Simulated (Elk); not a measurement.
# KI: the cost of one run

Computed with Elk 11.2.3 (patched build) (DFT TB-mBJ, all-electron APW+lo, scalar-relativistic unless said, unless a step's input says otherwise).

### Step 1. The system as given

The structure is cubic, space group Fm-3m (No. 225). Conventional cell: a = 7.066 Å, b = 7.066 Å, c = 7.066 Å, α = 90.00°, β = 90.00°, γ = 90.00°. K (site symmetry m-3m) has 6 I at 3.53 Å as nearest neighbours. I (site symmetry m-3m) is surrounded by 6 K at 3.53 Å.

As a file:

```cif
data_structure
_symmetry_space_group_name_H-M 'P 1'
_symmetry_Int_Tables_number 1
_cell_length_a 4.9961
_cell_length_b 4.9961
_cell_length_c 4.9961
_cell_angle_alpha 60.000
_cell_angle_beta 60.000
_cell_angle_gamma 60.000
_cell_volume 88.18
loop_
_atom_site_label
_atom_site_type_symbol
_atom_site_fract_x
_atom_site_fract_y
_atom_site_fract_z
_atom_site_occupancy
K1 K 0.00000 0.00000 0.00000 1
I1 I 0.50000 0.50000 0.50000 1
```

Cartesian axes are those of the input's lattice vectors. The structure goes back to a database entry.

### Step 2. TB-mBJ in place of LDA, ground state, Elk

Input file elk.in:

```
tasks
  0

xctype
  100 208 12

rgkmax
  7.5

gmaxvr
  14.0

lmaxapw
  9

lmaxo
  7

lmaxi
  2

nrmtscf
  1.5

lradstp
  4

nempty
  5

epspot
  0.6

epsengy
  1e-07

maxscl
  120

swidth
  0.001

mixtype
  1

beta0
  0.15

sppath
  './'

avec
  0.00000000000 6.67597720992 6.67597720992
  6.67597720992 0.00000000000 6.67597720992
  6.67597720992 6.67597720992 0.00000000000

atoms
  2
  'K.in'
  1
  0.000000000000 0.000000000000 0.000000000000   0.000 0.000 0.000
  'I.in'
  1
  0.500000000000 0.500000000000 0.500000000000   0.000 0.000 0.000

ngridk
  6 6 6
```

The species files are Elk's own, with muffin-tin radii of K 2.4, I 2.6 bohr and local orbitals added for K d.

The run is started by

```bash
$ OMP_NUM_THREADS=1 elk
```

What time and memory should one allow on 1 thread of Arm Neoverse V2, shared host?

About 25 s, with a peak of 0.1 GiB.
